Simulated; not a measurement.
# CH3Br: geometry and vibrations

What shape does CH3Br take? The plan is to relax it, check the end point by its vibrations and derive ideal-gas thermochemistry.

Method: RKS PBE0-D4/def2-TZVP; program: unnamed code, Gaussian basis.

The runs, in order: relaxation at PBE0-D4/def2-TZVP; harmonic vibrations at the same level.

1 further run of the same task is left out (set aside as unsound or not needed).

### 1 Starting geometry

SMILES `CBr`, 5 atoms, charge 0, spin multiplicity 1.

Atoms are counted from 1 here; the program's logs count them from 0.

Bond lengths: C1–Br2 1.936 Å, C1–H3 1.086 Å, C1–H4 1.086 Å, C1–H5 1.086 Å. Angles: Br2–C1–H3 108.1°, Br2–C1–H4 107.9°, Br2–C1–H5 107.9°, H3–C1–H4 110.9°, H3–C1–H5 110.9°, H4–C1–H5 110.9°.

Geometry (Å):

```
atom     x (Å)     y (Å)     z (Å)
  C1  -0.10636   0.12454   0.08889
 Br2   1.00217  -1.16702  -0.83472
  H3   0.51517   0.97479   0.35215
  H4  -0.50620  -0.35363   0.97770
  H5  -0.90479   0.42131  -0.58401
```

The start is a GFN2-xTB geometry.

### 2 Relaxation at PBE0-D4/def2-TZVP

The input, in.yaml:

```yaml
crystal:
  periodic: [false, false, false]
  atoms:
    - {symbol: C, position_ang: [-0.106360, 0.124540, 0.088890]}
    - {symbol: Br, position_ang: [1.002170, -1.167020, -0.834720]}
    - {symbol: H, position_ang: [0.515170, 0.974790, 0.352150]}
    - {symbol: H, position_ang: [-0.506200, -0.353630, 0.977700]}
    - {symbol: H, position_ang: [-0.904790, 0.421310, -0.584010]}
basis:
  gaussian: {orbitals: def2-TZVP}
hamiltonian: {xc: pbe0, dispersion: d4}
relax: {f_tol: 0.005, max_steps: 150}
```

The runs that follow: Harmonic vibrations.

Q: Predict the results of all the runs planned. Wanted: point group; shift from the start; total energy; dispersion term; dipole moment; lowest, highest wavenumber; zero-point energy.

As calculated:

```
                  quantity            value
               point group              C3v
                     steps                4
shift from the start (rms)          0.002 Å
              total energy   -71123.3067 eV
           dispersion term          -45 meV
             dipole moment           1.93 D
lowest, highest wavenumber   633, 3207 cm⁻¹
         zero-point energy    23.4 kcal/mol
       entropy at 298.15 K  245.6 J/(mol K)
```

What this shows: The atoms moved 0.002 Å (rms) from the start; the bond that changed most is C1–Br2, from 1.936 to 1.933 Å. All wavenumbers are real, so the end point is a minimum. The stiffest mode, 3207 cm⁻¹, is a C–H stretch. Harmonic hybrid wavenumbers usually lie a few per cent above measured fundamentals. The largest Mulliken charge, -0.34 e, sits on C1.

**Sources of the measured values.**

Bromomethane is a symmetric top of C₃ᵥ symmetry, in which a polar single bond along the threefold axis joins a methyl group to bromine. The values below are compiled ones from reference works, and serve as a guide rather than as a fine test of a calculation.

The length of the C–Br bond is given as 1.939 Å from spectroscopy [6], as 1.936 Å in an older literature value [7] and as 193 pm [5]. The rotational constant B, perpendicular to the axis, is 9568.19 MHz [12]; the ground-state B₀ of 0.319160 cm⁻¹ [1] is the same result in other units. Its size fits the isotopologue with ⁷⁹Br, whose mass is the one to use in a comparison.

The polarity of the bond shows in the gas-phase dipole moment, listed as 1.82 D [2], 1.822 D [3] and 1.81 D [4]. The mean polarisability is 5.51 × 10⁻²⁴ cm³, an older value [17].

Infrared spectroscopy of the gas gives all six fundamentals. The C–Br stretch ν₃ lies at 611 cm⁻¹, the methyl rock ν₆ at 953.8 cm⁻¹, and the symmetric and degenerate methyl deformations ν₂ and ν₅ at 1305.1 and 1443.1 cm⁻¹ [1]. The symmetric and degenerate C–H stretches, ν₁ and ν₄, are at 2972 and 3056.3 cm⁻¹ [1]. These are observed, anharmonic frequencies: harmonic ones would be higher, by roughly 4 % for the C–H stretches and by only 1 or 2 % for the C–Br stretch.

Breaking the C–Br bond to give CH₃ and Br takes 294 kJ/mol [5]. A static well depth computed without spin-orbit coupling should be larger, for two reasons. The molecule loses roughly 17 kJ/mol of zero-point energy on dissociation, and spin-orbit coupling lowers the free bromine atom by roughly 15 kJ/mol.

The standard enthalpy of formation of the gas is −35.5 kJ/mol in one reference work [10] and −35.4 kJ/mol in another [11]. An older compilation has −8.4 kcal/mol at 298 K, or about −35 kJ/mol, and −4.72 kcal/mol at 0 K [9]. The two temperatures thus differ by 3.7 kcal/mol, and a computed value has to be matched to the right one. By convention the standard state of bromine at 298 K is the liquid, not gaseous Br₂.

The lone pairs on bromine govern the remaining energies. The first ionisation potential is 10.54 eV, a literature value quoted in a reference work [16], and the proton affinity is 664.2 kJ/mol [8]. In the ultraviolet, the A–X absorption is a continuum with its maximum at 49000 cm⁻¹ [1]; this is the top of a broad band, not an adiabatic excitation energy.

Methyl proton shifts of 2.69 ppm [13], 2.7 ppm [14] and, relative to tetramethylsilane, 2.68 ppm [15] are also tabulated. They are probably solution values, and so are doubtful as data for the free molecule.

Sources

[1] a printed reference work, on electronic states and constants of methyl halide molecules
[2] a printed reference work, on dipole moments of bonds and organic groups
[3] a printed reference work, on permittivity and dipole moments of gases
[4] a printed reference work, on selected electric dipole moments of small molecules
[5] a printed reference work, on naming, properties and preparation of alkyl halides
[6] a printed reference work, on bond lengths and angles of small carbon compounds
[7] a printed reference work, on hydrolysis kinetics and structure of acyl halides
[8] a printed reference work, on gas-phase proton affinities of small molecules
[9] a printed reference work, on thermochemical properties of small carbon compounds
[10] a printed reference work, on standard thermodynamic properties of carbon compounds
[11] a printed reference work, on standard thermodynamic properties of chemical substances
[12] a printed reference work, on rotational energy levels of symmetric rotor molecules
[13] a printed reference work, on organic acidities, proton shifts and infrared bands
[14] a printed reference work, on proton NMR shifts, units and azeotrope tables
[15] a printed reference work, on proton NMR chemical shifts and substituent effects
[16] a printed reference work, on ion-molecule reactions of neopentane with additives
[17] a printed reference work, on dielectric and polar properties of organic molecules

From a printed reference work, data compilation, for the gas of CH3Br: vibrational band 611 cm⁻¹; vibrational band 953.8 cm⁻¹; vibrational band 1305.1 cm⁻¹; vibrational band 1443.1 cm⁻¹; vibrational band 3056.3 cm⁻¹; dipole moment 1.822 D.

From CRC Handbook of Chemistry and Physics, for the gas of CH3Br at 298.15 K: entropy 246.4 J/mol/K.

Wall-clock times with 5 atoms in the input: PBE0-D4/def2-TZVPP single point, 1.7 s; PBE0-D4/def2-TZVP relaxation, 9 s; PBE0-D4/def2-TZVP vibrational analysis, 26 s. They ran on 2 threads (processor not recorded). Each time covers all that its run computed. The program was a development build.
